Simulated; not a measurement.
# LiF: further runs on a relaxed guess, part 2 of 4

This session takes a relaxed cell of LiF and sets out to compute bands, density of states and charges, tighten the relaxation, test it by its phonons and get its elastic tensor.

DFT PBE, scalar-relativistic, plane waves, PAW.

### 5 Changing settings: dispersion d4

The input, input.yaml:

```yaml
crystal:
  lattice:
    - [0.0, 2.0335480179, 2.0335480179]
    - [2.0335480179, 0.0, 2.0335480179]
    - [2.0335480179, 2.0335480179, 0.0]
  atoms:
    - { symbol: Li, position: [0.0, 0.0, 0.0] }
    - { symbol: F, position: [0.5, 0.5, 0.5] }
basis:
  ecutwfc: 420
kpoints:
  mp_grid: { grid: [12, 12, 12] }
hamiltonian:
  xc: pbe
  dispersion: d4
scf:
  occupations: { method: fixed }
output:
  forces: true
  eigenvalues: true
  stress: true
relax:
  adjacent_minimum: "off"
  f_tol: 0.001
  max_steps: 60
  cell: { stress_tol: 0.01 }
```

Launch:

```console
dft run input.yaml --threads 1 --pin off --max-ram 2560MiB --backend cpu --events-out ev --progress --plain --runs-dir out
```

Output:

```text
Warning: RAYON_NUM_THREADS=1 ignored (pool sized by the plan → 1); use --threads N
Engine: dft, aarch64-unknown-linux-gnu
Pseudopotentials: kind: paw
Pseudopotential: Li, paw, valence charge 3, recommended cutoff 420 eV (normal), Li.paw
Pseudopotential: F, paw, valence charge 7, recommended cutoff 420 eV (normal), F.paw
Functional definition: PBE
  parameter kappa = 0.804
  parameter beta = 0.06672455060314922
  exchange = pbe_x(kappa = kappa, mu = beta*pi^2/3)
  correlation = pbe_c(beta = beta)
Crystal: 2 atoms, lattice volume = 16.819 Å³
Basis set: ecut = 420 eV, 331 PW (Γ), exchange–correlation on 40×40×40 points (8 copies of the dense FFT grid, shifted against one another)
Bands: 9, of which v1, the nominal top of the filled ones, is band 5 counted from 1 (4 counted from 0)
Symmetry: 48 space group operations
Space group: Fm-3m (ITA 225), of the structure as read, at distance tolerance 2.6e-5 Å
k-points: 72 of 1728
Non-local potential: Li, projectors of the file, l = 0: 3, l = 1: 2, l = 2: 1
Non-local potential: F, projectors of the file, l = 0: 2, l = 1: 2, l = 2: 1
PAW form: soft (Blöchl's): semilocal exchange-correlation on the pseudo side does not see the compensation charge
PAW one-centre angular grid: Li, 110 points (default); XC on 64 Gauss nodes
PAW one-centre angular grid: F, 110 points (default); XC on 64 Gauss nodes
Initial density: superposition of atomic densities (neutral atoms: chi_scale 0, normalization atom), corrected by the library's trained network
Initial wavefunctions: pseudopotential atomic-orbital guess
Functional: x = pbe(κ = 0.804, μ = 0.2195149727645171), c = pbe(β = 0.06672455060314922)
SCF iter   1: F=—  HF=-1016.292719 eV  |F-HF|=—  |Δ(HF+E_count)|=         —  Δρ=8.16e-4  dr2=5.49e-5  ethr=1.77e-3  ⟨swp⟩=3.9  Hψ=3675  notcnv=0  defer=105
preconditioner: auto → none  [insulator: Δε(μ)=8.827 eV  Ē_g=22.370 eV  n_scr=0 (ndim 8)  ℏωp=25.6 eV  f_vac=0.000  ε∞_Penn≈2.3]
SCF iter   2: F=—  HF=-1016.292687 eV  |F-HF|=—  |Δ(HF+E_count)|=   3.17e-5  Δρ=1.13e-3  dr2=1.30e-4  ethr=5.49e-7  ⟨swp⟩=2.0  Hψ=1599  notcnv=0  defer=141
SCF iter   3: F=—  HF=-1016.292666 eV  |F-HF|=—  |Δ(HF+E_count)|=   2.06e-5  Δρ=4.99e-4  dr2=2.51e-5  ethr=5.49e-7  ⟨swp⟩=2.3  Hψ=897  notcnv=0  defer=141
SCF iter   4: F=—  HF=-1016.292685 eV  |F-HF|=—  |Δ(HF+E_count)|=   1.85e-5  Δρ=2.47e-4  dr2=6.46e-6  ethr=2.51e-7  ⟨swp⟩=2.0  Hψ=1071  notcnv=0  defer=141
SCF iter   5: F=—  HF=-1016.292684 eV  |F-HF|=—  |Δ(HF+E_count)|=   9.47e-7  Δρ=1.34e-4  dr2=2.01e-6  ethr=6.46e-8  ⟨swp⟩=1.0  Hψ=648  notcnv=0  defer=141
SCF iter   6: F=—  HF=-1016.292684 eV  |F-HF|=—  |Δ(HF+E_count)|=   4.52e-7  Δρ=5.95e-5  dr2=4.07e-7  ethr=2.01e-8  ⟨swp⟩=1.1  Hψ=667  notcnv=0  defer=141
SCF iter   7: F=-1016.292683 eV  HF=-1016.292683 eV  |F-HF|=2.12e-8  |Δ(HF+E_count)|=   1.14e-7  Δρ=1.46e-5  dr2=2.49e-8  ethr=1.00e-9  ⟨swp⟩=4.9  Hψ=3363  notcnv=0
SCF 1 converged in 7 iterations: F = -1016.292683 eV  dr2 = 2.49e-8
relax step   1: F+E_penalty+E_count = -1016.29268339 eV  Δ(F+E_penalty+E_count) = +0.000e0 eV  max|allowed force component| = 1.596e-29 eV/Å  Δτ_max = 0.0000 Å  P = -1.127 GPa  Ω = 16.819 Å³  (7 SCF iters, dr2 threshold 1.00e-7 eV, accepted)
Crystal: 2 atoms, lattice volume = 16.731 Å³
Initial density: handed on by an earlier stage of this run
Initial wavefunctions: those handed on with the density
iter 1 solved again at ethr=8.67e-8 eV; its pass at ethr=3.10e-3 eV (dr2=8.67e-6 eV) is discarded
SCF iter   1: F=—  HF=-1016.293484 eV  |F-HF|=—  |Δ(HF+E_count)|=         —  Δρ=3.38e-4  dr2=7.84e-6  ethr=8.67e-8  ⟨swp⟩=2.2  Hψ=4496  notcnv=0  defer=52
preconditioner: auto → none  [insulator: Δε(μ)=8.879 eV  Ē_g=22.432 eV  n_scr=0 (ndim 8)  ℏωp=25.7 eV  f_vac=0.000  ε∞_Penn≈2.3]
SCF iter   2: F=—  HF=-1016.293554 eV  |F-HF|=—  |Δ(HF+E_count)|=   7.06e-5  Δρ=1.02e-4  dr2=1.02e-6  ethr=7.84e-8  ⟨swp⟩=3.0  Hψ=1005  notcnv=0  defer=68
SCF iter   3: F=—  HF=-1016.293554 eV  |F-HF|=—  |Δ(HF+E_count)|=   3.51e-7  Δρ=6.03e-5  dr2=2.71e-7  ethr=2.00e-9  ⟨swp⟩=6.0  Hψ=3508  notcnv=0
SCF iter   4: F=-1016.293554 eV  HF=-1016.293554 eV  |F-HF|=4.18e-9  |Δ(HF+E_count)|=   2.58e-8  Δρ=7.82e-6  dr2=3.52e-9  ethr=2.00e-9  ⟨swp⟩=4.1  Hψ=2849  notcnv=0
SCF 2 converged in 4 iterations: F = -1016.293554 eV  dr2 = 3.52e-9
relax step   2: F+E_penalty+E_count = -1016.29355379 eV  Δ(F+E_penalty+E_count) = -8.704e-4 eV  max|allowed force component| = 7.897e-30 eV/Å  Δτ_max = 0.0000 Å  P = -0.736 GPa  Ω = 16.731 Å³  energy of the carried Pulay correction = +3.612e-4 eV  (4 SCF iters, dr2 threshold 2.00e-7 eV, accepted)
Crystal: 2 atoms, lattice volume = 16.569 Å³
iter 1 solved again at ethr=2.88e-7 eV; its pass at ethr=3.10e-3 eV (dr2=2.88e-5 eV) is discarded
SCF iter   1: F=—  HF=-1016.294541 eV  |F-HF|=—  |Δ(HF+E_count)|=         —  Δρ=6.24e-4  dr2=2.65e-5  ethr=2.88e-7  ⟨swp⟩=2.2  Hψ=4547  notcnv=0  defer=114
preconditioner: auto → none  [insulator: Δε(μ)=8.963 eV  Ē_g=22.536 eV  n_scr=0 (ndim 8)  ℏωp=25.8 eV  f_vac=0.000  ε∞_Penn≈2.3]
SCF iter   2: F=—  HF=-1016.294603 eV  |F-HF|=—  |Δ(HF+E_count)|=   6.17e-5  Δρ=1.93e-4  dr2=3.69e-6  ethr=2.65e-7  ⟨swp⟩=2.1  Hψ=874  notcnv=0  defer=138
SCF iter   3: F=—  HF=-1016.294602 eV  |F-HF|=—  |Δ(HF+E_count)|=   1.29e-6  Δρ=1.15e-4  dr2=9.84e-7  ethr=3.69e-8  ⟨swp⟩=1.9  Hψ=816  notcnv=0  defer=140
SCF iter   4: F=-1016.294602 eV  HF=-1016.294602 eV  |F-HF|=1.59e-8  |Δ(HF+E_count)|=   9.37e-8  Δρ=1.31e-5  dr2=1.06e-8  ethr=2.00e-9  ⟨swp⟩=4.3  Hψ=3619  notcnv=0
SCF 3 converged in 4 iterations: F = -1016.294602 eV  dr2 = 1.06e-8
relax step   3: F+E_penalty+E_count = -1016.29460165 eV  Δ(F+E_penalty+E_count) = -1.048e-3 eV  max|allowed force component| = 1.535e-29 eV/Å  Δτ_max = 0.0000 Å  P = +0.007 GPa  Ω = 16.569 Å³  energy of the carried Pulay correction = +1.037e-3 eV  (4 SCF iters, dr2 threshold 2.00e-7 eV, accepted)
Initial wavefunctions: pseudopotential atomic-orbital guess (no wavefunctions were taken with the density)
iter 1 solved again at ethr=7.18e-7 eV; its pass at ethr=3.10e-3 eV (dr2=7.18e-5 eV) is discarded
SCF iter   1: F=—  HF=-1016.293591 eV  |F-HF|=—  |Δ(HF+E_count)|=         —  Δρ=1.72e-4  dr2=8.10e-7  ethr=7.18e-7  ⟨swp⟩=1.7  Hψ=4999  notcnv=0  defer=111
preconditioner: auto → none  [insulator: Δε(μ)=8.965 eV  Ē_g=22.538 eV  n_scr=0 (ndim 8)  ℏωp=25.8 eV  f_vac=0.000  ε∞_Penn≈2.3]
SCF iter   2: F=—  HF=-1016.293661 eV  |F-HF|=—  |Δ(HF+E_count)|=   6.99e-5  Δρ=7.36e-5  dr2=3.82e-7  ethr=8.10e-9  ⟨swp⟩=2.0  Hψ=1008  notcnv=0  defer=52
SCF iter   3: F=—  HF=-1016.293661 eV  |F-HF|=—  |Δ(HF+E_count)|=   4.62e-8  Δρ=3.99e-5  dr2=3.35e-8  ethr=3.82e-9  ⟨swp⟩=2.4  Hψ=888  notcnv=0  defer=54
SCF iter   4: F=—  HF=-1016.293661 eV  |F-HF|=—  |Δ(HF+E_count)|=   4.23e-8  Δρ=1.77e-5  dr2=7.00e-9  ethr=3.35e-10  ⟨swp⟩=2.0  Hψ=890  notcnv=0  defer=54
SCF iter   5: F=—  HF=-1016.293661 eV  |F-HF|=—  |Δ(HF+E_count)|=   9.30e-9  Δρ=4.41e-6  dr2=5.92e-10  ethr=7.00e-11  ⟨swp⟩=2.8  Hψ=1012  notcnv=0  defer=54
SCF iter   6: F=—  HF=-1016.293661 eV  |F-HF|=—  |Δ(HF+E_count)|=  6.67e-10  Δρ=4.01e-7  dr2=3.17e-12  ethr=5.92e-12  ⟨swp⟩=2.0  Hψ=936  notcnv=0  defer=53
SCF iter   7: F=-1016.293661 eV  HF=-1016.293661 eV  |F-HF|=0.00e0  |Δ(HF+E_count)|=  1.06e-11  Δρ=3.39e-8  dr2=8.71e-14  ethr=1.00e-12  ⟨swp⟩=5.8  Hψ=2927  notcnv=0
SCF 4 converged in 7 iterations: F = -1016.293661 eV  dr2 = 8.71e-14
relax step   4: F+E_penalty+E_count = -1016.29366065 eV  Δ(F+E_penalty+E_count) = +9.410e-4 eV  max|allowed force component| = 6.409e-30 eV/Å  Δτ_max = 0.0000 Å  P = -0.118 GPa  Ω = 16.569 Å³  stress off target by 1.18e-1 GPa  SCF on the basis re-selected at this cell (its energy is not comparable with the rows above)  (7 SCF iters)
basis re-selected at this cell: Δ(F+E_penalty+E_count) = +9.410e-4 eV, ΔP = -0.125 GPa vs the last step (what re-selecting the basis moved, of the pressure what is left beyond the Pulay correction that the steps carried, after the strain that the cell walked since its last selection, with what the two solves' SCF thresholds leave and, on support functions, any second-order correction that the steps lacked; it is no measure of the basis error at this ecutwfc). This SCF's stress stands 1.18e-1 GPa from its target on what of the cell is left free (relax.cell.stress_tol is 1.00e-2 GPa) and its largest allowed force component is 6.41e-30 eV/Å (relax.f_tol is 1.00e-3 eV/Å): not within both, so this SCF does not close the relaxation
Crystal: 2 atoms, lattice volume = 16.543 Å³
iter 1 solved again at ethr=6.79e-9 eV; its pass at ethr=3.10e-3 eV (dr2=6.79e-7 eV) is discarded
SCF iter   1: F=—  HF=-1016.293706 eV  |F-HF|=—  |Δ(HF+E_count)|=         —  Δρ=9.44e-5  dr2=6.06e-7  ethr=6.79e-9  ⟨swp⟩=2.1  Hψ=4382  notcnv=0
preconditioner: auto → none  [insulator: Δε(μ)=8.978 eV  Ē_g=22.555 eV  n_scr=0 (ndim 8)  ℏωp=25.8 eV  f_vac=0.000  ε∞_Penn≈2.3]
SCF iter   2: F=—  HF=-1016.293777 eV  |F-HF|=—  |Δ(HF+E_count)|=   7.10e-5  Δρ=3.01e-5  dr2=6.85e-8  ethr=6.06e-9  ⟨swp⟩=2.0  Hψ=1008  notcnv=0
SCF iter   3: F=-1016.293777 eV  HF=-1016.293777 eV  |F-HF|=2.37e-9  |Δ(HF+E_count)|=   2.21e-8  Δρ=1.14e-5  dr2=9.98e-9  ethr=3.49e-10  ⟨swp⟩=4.8  Hψ=3193  notcnv=0
SCF 5 converged in 3 iterations: F = -1016.293777 eV  dr2 = 9.98e-9
relax step   5: F+E_penalty+E_count = -1016.29377718 eV  Δ(F+E_penalty+E_count) = -1.165e-4 eV  max|allowed force component| = 1.078e-29 eV/Å  Δτ_max = 0.0000 Å  P = -0.004 GPa  Ω = 16.543 Å³  energy of the carried Pulay correction = +1.068e-4 eV  (3 SCF iters, dr2 threshold 3.49e-8 eV, accepted)
iter 1 solved again at ethr=6.89e-7 eV; its pass at ethr=3.10e-3 eV (dr2=6.89e-5 eV) is discarded
SCF iter   1: F=—  HF=-1016.293503 eV  |F-HF|=—  |Δ(HF+E_count)|=         —  Δρ=3.28e-5  dr2=4.09e-8  ethr=6.89e-7  ⟨swp⟩=1.6  Hψ=5008  notcnv=0  defer=112
eigensolver tolerance schedule: the retry pair's looser diagonalisation over-reported the residual by 1684.14 of it (diagonalisation noise at 0.60 of the residual, at the tolerance the schedule requests for it); recorded, not acted on — ethr = c·dr2/N_el stays at c = 1.0e-1
preconditioner: auto → none  [insulator: Δε(μ)=8.979 eV  Ē_g=22.556 eV  n_scr=0 (ndim 8)  ℏωp=25.8 eV  f_vac=0.000  ε∞_Penn≈2.3]
SCF iter   2: F=—  HF=-1016.293575 eV  |F-HF|=—  |Δ(HF+E_count)|=   7.16e-5  Δρ=2.23e-5  dr2=5.42e-8  ethr=4.09e-10  ⟨swp⟩=2.0  Hψ=1008  notcnv=0  defer=58
SCF iter   3: F=—  HF=-1016.293575 eV  |F-HF|=—  |Δ(HF+E_count)|=   1.06e-8  Δρ=1.00e-5  dr2=6.16e-9  ethr=4.09e-10  ⟨swp⟩=2.3  Hψ=898  notcnv=0  defer=58
SCF iter   4: F=—  HF=-1016.293575 eV  |F-HF|=—  |Δ(HF+E_count)|=   3.59e-9  Δρ=4.69e-6  dr2=2.24e-9  ethr=6.16e-11  ⟨swp⟩=2.0  Hψ=877  notcnv=0  defer=58
SCF iter   5: F=—  HF=-1016.293575 eV  |F-HF|=—  |Δ(HF+E_count)|=  5.09e-10  Δρ=2.04e-6  dr2=4.37e-10  ethr=2.24e-11  ⟨swp⟩=1.1  Hψ=660  notcnv=0  defer=58
SCF iter   6: F=—  HF=-1016.293575 eV  |F-HF|=—  |Δ(HF+E_count)|=  6.23e-11  Δρ=7.12e-7  dr2=5.34e-11  ethr=4.37e-12  ⟨swp⟩=1.9  Hψ=834  notcnv=0  defer=58
SCF iter   7: F=—  HF=-1016.293575 eV  |F-HF|=—  |Δ(HF+E_count)|=  2.27e-13  Δρ=2.72e-7  dr2=7.72e-12  ethr=5.34e-13 (applied; sched 1.00e-12)  ⟨swp⟩=1.9  Hψ=820  notcnv=0  defer=58
SCF iter   8: F=-1016.293575 eV  HF=-1016.293575 eV  |F-HF|=0.00e0  |Δ(HF+E_count)|=    0.00e0  Δρ=5.54e-8  dr2=3.24e-13  ethr=1.00e-12  ⟨swp⟩=4.3  Hψ=3321  notcnv=0
SCF 6 converged in 8 iterations: F = -1016.293575 eV  dr2 = 3.24e-13
relax step   6: F+E_penalty+E_count = -1016.29357490 eV  Δ(F+E_penalty+E_count) = +2.023e-4 eV  max|allowed force component| = 8.464e-30 eV/Å  Δτ_max = 0.0000 Å  P = -0.012 GPa  Ω = 16.543 Å³  stress off target by 1.25e-2 GPa  SCF on the basis re-selected at this cell (its energy is not comparable with the rows above)  (8 SCF iters)
basis re-selected at this cell: Δ(F+E_penalty+E_count) = +2.023e-4 eV, ΔP = -0.008 GPa vs the last step (what re-selecting the basis moved, of the pressure what is left beyond the Pulay correction that the steps carried, after the strain that the cell walked since its last selection, with what the two solves' SCF thresholds leave and, on support functions, any second-order correction that the steps lacked; it is no measure of the basis error at this ecutwfc). This SCF's stress stands 1.25e-2 GPa from its target on what of the cell is left free (relax.cell.stress_tol is 1.00e-2 GPa) and its largest allowed force component is 8.46e-30 eV/Å (relax.f_tol is 1.00e-3 eV/Å): not within both, so this SCF does not close the relaxation
Crystal: 2 atoms, lattice volume = 16.540 Å³
iter 1 solved again at ethr=1.27e-10 eV; its pass at ethr=3.10e-3 eV (dr2=1.27e-8 eV) is discarded
SCF iter   1: F=—  HF=-1016.293516 eV  |F-HF|=—  |Δ(HF+E_count)|=         —  Δρ=1.01e-5  dr2=1.29e-8  ethr=1.27e-10  ⟨swp⟩=2.0  Hψ=4335  notcnv=0
preconditioner: auto → none  [insulator: Δε(μ)=8.980 eV  Ē_g=22.557 eV  n_scr=0 (ndim 8)  ℏωp=25.8 eV  f_vac=0.000  ε∞_Penn≈2.3]
SCF iter   2: F=—  HF=-1016.293587 eV  |F-HF|=—  |Δ(HF+E_count)|=   7.12e-5  Δρ=1.69e-5  dr2=2.57e-8  ethr=1.27e-10  ⟨swp⟩=2.0  Hψ=1008  notcnv=0
SCF iter   3: F=—  HF=-1016.293587 eV  |F-HF|=—  |Δ(HF+E_count)|=   6.57e-9  Δρ=5.65e-6  dr2=2.53e-9  ethr=1.27e-10  ⟨swp⟩=2.4  Hψ=873  notcnv=0
SCF iter   4: F=-1016.293587 eV  HF=-1016.293587 eV  |F-HF|=3.42e-11  |Δ(HF+E_count)|=  1.34e-10  Δρ=7.69e-7  dr2=4.22e-11  ethr=3.90e-12  ⟨swp⟩=3.1  Hψ=3335  notcnv=0
SCF 7 converged in 4 iterations: F = -1016.293587 eV  dr2 = 4.22e-11
relax step   7: F+E_penalty+E_count = -1016.29358698 eV  Δ(F+E_penalty+E_count) = -1.208e-5 eV  max|allowed force component| = 1.430e-29 eV/Å  Δτ_max = 0.0000 Å  P = -0.000 GPa  Ω = 16.540 Å³  energy of the carried Pulay correction = +1.197e-5 eV  (4 SCF iters, dr2 threshold 3.90e-10 eV, accepted)
iter 1 solved again at ethr=6.91e-7 eV; its pass at ethr=3.10e-3 eV (dr2=6.91e-5 eV) is discarded
SCF iter   1: F=—  HF=-1016.293516 eV  |F-HF|=—  |Δ(HF+E_count)|=         —  Δρ=1.22e-5  dr2=1.60e-8  ethr=6.91e-7  ⟨swp⟩=1.6  Hψ=5001  notcnv=0  defer=113
eigensolver tolerance schedule: the retry pair's looser diagonalisation over-reported the residual by 4324.58 of it (diagonalisation noise at 27.30 of the residual, at the tolerance the schedule requests for it); recorded, not acted on — ethr = c·dr2/N_el stays at c = 1.0e-1
SCF iter   2: F=—  HF=-1016.293587 eV  |F-HF|=—  |Δ(HF+E_count)|=   7.12e-5  Δρ=1.74e-5  dr2=3.06e-8  ethr=1.60e-10  ⟨swp⟩=2.0  Hψ=1008  notcnv=0  defer=57
SCF iter   3: F=—  HF=-1016.293587 eV  |F-HF|=—  |Δ(HF+E_count)|=   7.69e-9  Δρ=7.02e-6  dr2=5.17e-9  ethr=1.60e-10  ⟨swp⟩=2.4  Hψ=898  notcnv=0  defer=57
SCF iter   4: F=—  HF=-1016.293587 eV  |F-HF|=—  |Δ(HF+E_count)|=  7.55e-10  Δρ=3.80e-6  dr2=1.53e-9  ethr=5.17e-11  ⟨swp⟩=1.0  Hψ=648  notcnv=0  defer=57
SCF iter   5: F=—  HF=-1016.293587 eV  |F-HF|=—  |Δ(HF+E_count)|=  9.32e-12  Δρ=1.46e-6  dr2=2.26e-10  ethr=1.53e-11  ⟨swp⟩=2.0  Hψ=828  notcnv=0  defer=58
SCF iter   6: F=—  HF=-1016.293587 eV  |F-HF|=—  |Δ(HF+E_count)|=  1.13e-11  Δρ=5.20e-7  dr2=2.85e-11  ethr=2.26e-12  ⟨swp⟩=2.0  Hψ=875  notcnv=0  defer=58
SCF iter   7: F=—  HF=-1016.293587 eV  |F-HF|=—  |Δ(HF+E_count)|=  9.09e-13  Δρ=2.66e-7  dr2=7.48e-12  ethr=2.85e-13 (applied; sched 1.00e-12)  ⟨swp⟩=1.0  Hψ=648  notcnv=0  defer=58
SCF iter   8: F=—  HF=-1016.293587 eV  |F-HF|=—  |Δ(HF+E_count)|=    0.00e0  Δρ=1.01e-7  dr2=1.08e-12  ethr=7.48e-14 (applied; sched 1.00e-12)  ⟨swp⟩=1.8  Hψ=808  notcnv=0  defer=58
SCF iter   9: F=-1016.293587 eV  HF=-1016.293587 eV  |F-HF|=3.41e-13  |Δ(HF+E_count)|=  2.27e-13  Δρ=2.74e-8  dr2=7.95e-14  ethr=1.00e-12  ⟨swp⟩=5.7  Hψ=2812  notcnv=0
SCF 8 converged in 9 iterations: F = -1016.293587 eV  dr2 = 7.95e-14
relax step   8: F+E_penalty+E_count = -1016.29358698 eV  Δ(F+E_penalty+E_count) = -1.660e-11 eV  max|allowed force component| = 1.064e-29 eV/Å  Δτ_max = 0.0000 Å  P = -0.000 GPa  Ω = 16.540 Å³  stress off target by 4.73e-4 GPa  SCF on the basis re-selected at this cell (its energy is not comparable with the rows above)  (9 SCF iters)
basis re-selected at this cell: Δ(F+E_penalty+E_count) = -1.660e-11 eV, ΔP = -0.000 GPa vs the last step (what re-selecting the basis moved, of the pressure what is left beyond the Pulay correction that the steps carried, after the strain that the cell walked since its last selection, with what the two solves' SCF thresholds leave and, on support functions, any second-order correction that the steps lacked; it is no measure of the basis error at this ecutwfc). This SCF's stress stands 4.73e-4 GPa from its target on what of the cell is left free (relax.cell.stress_tol is 1.00e-2 GPa) and its largest allowed force component is 1.06e-29 eV/Å (relax.f_tol is 1.00e-3 eV/Å): within both
SCF converged after 9 iterations
Free energy (F): -1016.293587 eV
Harris-Foulkes:  -1016.293587 eV  (|F-HF|=3.41e-13)
Internal energy: -1016.293587 eV  (E = F + TS)
E sigma→0 (E₀):  -1016.293587 eV
Fermi energy:    0.899972 eV
--- Per-component energies (eV) ---
  E_band       = -118.576186
  E_kinetic    = 230.456634
  E_local      = -644.498356  (includes V_loc(G=0)·N_el)
  E_nonlocal   = 40.354039
  E_hartree    = 225.951073
  E_xc         = -91.793400
  E_vxc        = -117.743669  (∫ρ·V_xc dr)
  E_paw        = -221.787391  (= ΣΔE_a)
  E_vpaw       = -79.049182  (= ΣTr[D̂ρ^β])
  E_aug_tail   = 0.002211  (compensation charges beyond the density's cutoff)
  E_ewald      = -554.854453
  E_disp       = -0.123942  (pairwise vdW)
  E_smearing   = -0.000000  (= −TS)
  E_closure    = -0.000000  (closes the sum)
  Σ components = -1016.293587   (vs F -1016.293587, Δ=0.00e0)
--- Forces (eV/Å), atoms counted from 1 ---
  atom   1  Li    -0.00000000     0.00000000     0.00000000
  atom   2  F      0.00000000    -0.00000000    -0.00000000
  max |Σ_I F_I| component: 2.08e-29 eV/Å
--- Stress (GPa, compression-positive) ---
       -0.000473      -0.000000      -0.000000
       -0.000000      -0.000473      -0.000000
       -0.000000      -0.000000      -0.000473
  P = ⅓ Tr σ = -0.0005 GPa (-0.005 kbar)
--- Band table (eV; the first three rows and the last of 72) ---
  k-point 0: bands = ["-40.0172", "-19.0345", "0.8999", "0.8999", "0.8999", "9.8806", "24.6929", "24.6929", "24.6929"]
  k-point 1: bands = ["-40.0135", "-19.0079", "0.6993", "0.8842", "0.8842", "10.0889", "22.5539", "23.7222", "23.7222"]
  k-point 2: bands = ["-40.0034", "-18.9343", "0.1869", "0.8422", "0.8422", "10.5997", "20.3431", "22.4809", "22.4809"]
  k-point 71: bands = ["-39.9467", "-18.3821", "-1.1332", "-1.1332", "0.1171", "15.8679", "15.8679", "18.2300", "19.9936"]
--- Relaxed structure (5 steps of the walk, 5 accepted, 3 SCFs on fresh bases) ---
  F+E_penalty+E_count = -1016.29358698 eV   max|allowed force component| = 1.064e-29 eV/Å   (the final SCF, on the basis selected at the relaxed cell)
  cell:  # Å, volume = 16.5402 Å³
    - [-5.732293537007542e-35, 2.0222585963119473, 2.0222585963119473]
    - [2.0222585963119473, -4.394758378372445e-34, 2.0222585963119473]
    - [2.0222585963119473, 2.0222585963119473, -1.2738430082238982e-34]
  atoms:
    - { symbol: Li, position: [1.942251170892077e-36, -1.2640047302876723e-36, -2.4355213095088535e-36] }
    - { symbol: F, position: [0.5, 0.5, 0.5] }
```

Run time: 11 s. Hardware: 1 thread of Arm Neoverse V2, shared host; peak memory 0.26 GiB.

| run | ending | energy change | pressure (GPa) | gap (eV) | force (eV/Å) | cycles | time |
| --- | --- | --- | --- | --- | --- | --- | --- |
| step 4 | converged | 0 | 0.0 | 8.83 | 0.00 | 24 | 3 s |
| variant | converged | -61.4 meV/atom (offset of the dispersion model) | 0.0 | 8.98 | 0.00 | 46 | 11 s |

Changing the dispersion term moves the energy by -61.4 meV/atom, and the gap on the mesh goes from 8.83 to 8.98 eV and the final volume goes from 16.83 to 16.54 Å³. The dispersion term adds attraction between atoms. Cost: 46 SCF cycles against 24, 11 s against 3 s.

(Continued in part 3 of 4.)
